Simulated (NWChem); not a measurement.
# One shape, several levels: Br2 (bromine)

We compute a comparison of 4 runs (HF/3-21G, HF/aug-cc-pVTZ, B3LYP/6-31G*, PBE0/def2-SVP) of Br2 (bromine). 

The results are computed with NWChem 7.3.0.

**What is known from experiment.**

Measured properties of the free Br₂ molecule

All values concern gaseous Br₂, and all except those from [15] are compiled in reference works. The equilibrium bond length of the ground state, from molecular spectroscopy, is 228.10 pm [2]. The rotational constants are Bₑ = 0.082107 cm⁻¹ and B₀ = 0.081948 cm⁻¹ [6]. For ⁷⁹Br₂ the harmonic wavenumber ωₑ is 325.321 cm⁻¹ from molecular spectroscopy [2] and 325.26 ± 0.1 cm⁻¹ from resonance Raman scattering of the gas [7]. Another compiled harmonic value is 323.2 cm⁻¹ [8]. The isotopologue matters at this level, since ωₑ of ⁷⁹Br⁸¹Br lies about 2 cm⁻¹ below that of ⁷⁹Br₂.

The spectroscopic dissociation energy D₀ is 1.9707 eV [2]. Spin-orbit coupling stabilises the separated atoms more than the molecule and lowers this energy by roughly 0.3 eV, which is decisive for a calculation that omits it; zero-point motion takes off a further 0.02 eV. At 298 K the bond dissociation energy is given as 46.1 kcal/mol [1] and 193 kJ/mol [3], which agree after conversion.

The formation enthalpy of the gas is 30.91 kJ/mol at 298 K, relative to liquid bromine [4], and 10.922 ± 0.03 kcal/mol at 0 K [5], where the stable element is solid. Both therefore include the cohesion of a condensed phase.

The first ionisation potential is 10.52 eV [12], and the average dipole polarizability is 7.02 × 10⁻²⁴ cm³ [11].

Two Rydberg states were reached from the ground state by (2+1) REMPI in a supersonic jet in helium, at a rotational temperature of about 25 K. The v = 1 level of [²Π₁/₂]c 5d; 0g⁺ was excited at a two-photon energy of about 81405 cm⁻¹ [15]. For the v = 2 level of [²Π₃/₂]c 6d; 0g⁺ the one-photon energy was 40666.5 cm⁻¹ [15], and the transition takes two such photons. These are energies of single vibronic levels, not vertical excitation energies.

Two other bond lengths are 2.284 Å [10] and an average length of 2.286 Å [9]; the equilibrium length above is the one to compare with a calculated energy minimum.

The electron affinity is less certain. It is given as 2.6 eV [14] and 2.53 eV [13], the latter an older value that later measurements place slightly lower.

An absorption maximum of 483 nm is given for ⁷⁹Br₂ [7]. It belongs to the ³Π(0u⁺) component and is not the maximum of the visible band as a whole, which lies near 415 nm.

Sources

[1] a printed reference work, on bond dissociation energies of gaseous molecules
[2] a printed reference work, on vibration-rotation spectra and constants of diatomic molecules
[3] a printed reference work, on chemical bond energies of small molecules
[4] a printed reference work, on standard thermodynamic data and third law
[5] a printed reference work, on enthalpies of formation of small gas molecules
[6] a printed reference work, on rotational constants and moments of inertia of molecules
[7] a printed reference work, on resonance Raman spectroscopy of diatomic species
[8] a printed reference work, on vibrational spectra and constants of diatomic molecules
[9] a printed reference work, on bond lengths and bond energies of small molecules
[10] a printed reference work, on preparation and properties of halogen fluorides
[11] a printed reference work, on average electric dipole polarizabilities of molecules
[12] a printed reference work, on ionic radii, ionisation potentials and electron affinities
[13] a printed reference work, on electron affinities and ionization energies of molecules
[14] a printed reference work, on molecular dipole moments, polarizabilities and electron affinities
[15] "Predissociation Dynamics of Br2 in the [2Π1/2]c5d; 0g+ and [2Π3/2]c6d; 0g+ Rydberg States by Velocity Map Imaging Study" (2022, doi:10.1021/acsomega.2c02921)

The runs below aren't set against these values.

### 1 Starting point

Br2 has 2 atoms, charge 0, and is taken as a singlet. As SMILES, `BrBr`. The coordinates come from a PBE0-D4/def2-TZVP relaxation.

Bond lengths: Br1–Br2 2.281 Å.

### 2 Energy and gradient at HF/3-21G (run 1)

geom.nw reads:

```
echo
start geom
title "Br2 gradient"
memory stack 880 mb heap 220 mb global 1100 mb

geometry noautosym nocenter noautoz
   Br     0.972980    -0.325390     0.498520
   Br    -0.972980     0.325390    -0.498520
end

basis "ao basis" spherical bse
   * library 3-21G
end

scf
   thresh 1e-08
   maxiter 80
end

task scf gradient
```

Run with:

```bash
$ nwchem geom.nw > geom.out
```

Log:

```text
[...]
  functions       =    44
[...]
  wavefunction    = RHF
[...]
         Total SCF energy =  -5120.069678465225
      One-electron energy =  -7706.365797124159
      Two-electron energy =   2302.142341231443
 Nuclear repulsion energy =    284.153777427490
        Time for solution =      1.0s
[...]
                         RHF ENERGY GRADIENTS
    atom               coordinates                        gradient
                 x          y          z           x          y          z
   1 Br      1.838666  -0.614898   0.942066   -0.053300   0.017825  -0.027309
   2 Br     -1.838666   0.614898  -0.942066    0.053300  -0.017825   0.027309
[...]
```

It took 1.8 s on 1 thread of Intel Xeon 6975P-C (Granite Rapids), shared host; peak memory 0.1 GiB.

### 3 Energy and gradient at HF/aug-cc-pVTZ (run 2)

br2.nw reads:

```
start br2
memory 2200 mb

geometry units angstrom noautosym nocenter noautoz
  Br     0.972980    -0.325390     0.498520
  Br    -0.972980     0.325390    -0.498520
end

basis spherical bse
  Br library aug-cc-pVTZ
end

scf
  thresh 1e-08
  maxiter 80
end

task scf gradient
```

Run with:

```bash
$ nwchem br2.nw > br2.out
```

Log:

```text
[...]
  functions       =   118
[...]
  wavefunction    = RHF
[...]
         Total SCF energy =  -5144.915931388431
      One-electron energy =  -7731.387826507105
      Two-electron energy =   2302.318117691184
 Nuclear repulsion energy =    284.153777427490
        Time for solution =    385.6s
[...]
                         RHF ENERGY GRADIENTS
    atom               coordinates                        gradient
                 x          y          z           x          y          z
   1 Br      1.838666  -0.614898   0.942066    0.001528  -0.000511   0.000783
   2 Br     -1.838666   0.614898  -0.942066   -0.001528   0.000511  -0.000783
[...]
```

Run time: 8 min. Hardware: 1 thread of Intel Xeon 6975P-C (Granite Rapids), shared host; peak memory 0.13 GiB.

Run 3 isn't shown in full; the table further down has it.

### 4 Energy and forces at PBE0/def2-SVP (run 4)

geom.nw reads:

```
START geom
TITLE "Br2"
memory stack 880 mb heap 220 mb global 1100 mb

GEOMETRY noautosym nocenter noautoz
 Br       0.972980      -0.325390       0.498520
 Br      -0.972980       0.325390      -0.498520
END

BASIS spherical bse
 * library def2-SVP
END

DFT
 xc pbe0
 mult 1
 grid xfine
 convergence energy 1e-08
 maxiter 100
 mulliken
END

TASK dft gradient
```

Run with:

```bash
$ nwchem geom.nw > geom.out
```

Log:

```text
[...]
          Wavefunction type:  closed shell.
          No. of atoms     :     2
          No. of electrons :    70
[...]
          Charge           :     0
          Spin multiplicity:     1
[...]
          AO basis - number of functions:    64
[...]
              XC Information
              --------------
                         PBE0 Method XC Functional
                     Hartree-Fock (Exact) Exchange  0.250
          PerdewBurkeErnzerhof Exchange Functional  0.750
            Perdew 1991 LDA Correlation Functional  1.000 local
           PerdewBurkeErnz. Correlation Functional  1.000 non-local
[...]
 d= 0,ls=0.0,diis     1  -5147.0555882632 -5.43D+03  9.07D-03  2.50D-01     0.9
[...]
 d= 0,ls=0.0,diis     7  -5147.0777790695 -1.28D-09  6.64D-08  9.69D-12     4.5
         Total DFT energy =    -5147.077779069474
      One electron energy =    -7729.841281271279
           Coulomb energy =     2480.698449682849
    Exchange-Corr. energy =     -182.088724908534
 Nuclear repulsion energy =      284.153777427490
[...]
      Total Density - Mulliken Population Analysis
     ---------------------------------------------
    Atom       Charge   Shell Charges
 -----------   ------   -------------------------------------------------------
    1 Br  35    35.00   2.00  2.00  1.99  1.47  0.51  6.00  5.98  2.31  2.70  8.20  1.74  0.11
    2 Br  35    35.00   2.00  2.00  1.99  1.47  0.51  6.00  5.98  2.31  2.70  8.20  1.74  0.11
[...]
  wavefunction    = closed shell
                         DFT ENERGY GRADIENTS
    atom               coordinates                        gradient
                 x          y          z           x          y          z
   1 Br      1.838666  -0.614898   0.942066   -0.004513   0.001509  -0.002312
   2 Br     -1.838666   0.614898  -0.942066    0.004513  -0.001509   0.002312
[...]
```

Wall time 6.3 s (1 thread of Intel Xeon 6975P-C (Granite Rapids), shared host); peak memory 0.12 GiB.

### 5 The series

```tsv
run	level	iteration cap	module	energy (Eh)	dipole moment (D)	HOMO energy (eV)	LUMO energy (eV)	wall time
1	HF/3-21G	80	scf	-5120.069678	0.00	-10.89	0.24	1.8 s
2	HF/aug-cc-pVTZ	80	scf	-5144.915931	0.00	-11.05	-0.07	8 min
3	B3LYP/6-31G* (spherical functions)	100	dft	-5147.736604	–	–	–	9.3 s
4	PBE0/def2-SVP	100	dft	-5147.077779	0.00	-8.00	-3.46	6.3 s
```

### 6 Results

| quantity | value |
| --- | --- |
| run 4: total energy | -5147.07778 Eh |
| run 4: dipole moment | 0.00 D |
| run 4: HOMO energy | -8.00 eV |
| run 4: LUMO energy | -3.46 eV |
| run 4: HOMO–LUMO gap | 4.54 eV |
| run 4: largest force on an atom | 0.272 eV/Å |

In words: Over runs 1, 2, 4 the HOMO–LUMO gap runs from 4.54 eV (PBE0/def2-SVP) to 11.13 eV (HF/3-21G). The two ends differ in method and basis. Totals of different functionals can't be ranked against each other. All runs together took 8.3 min, the longest 8 min.
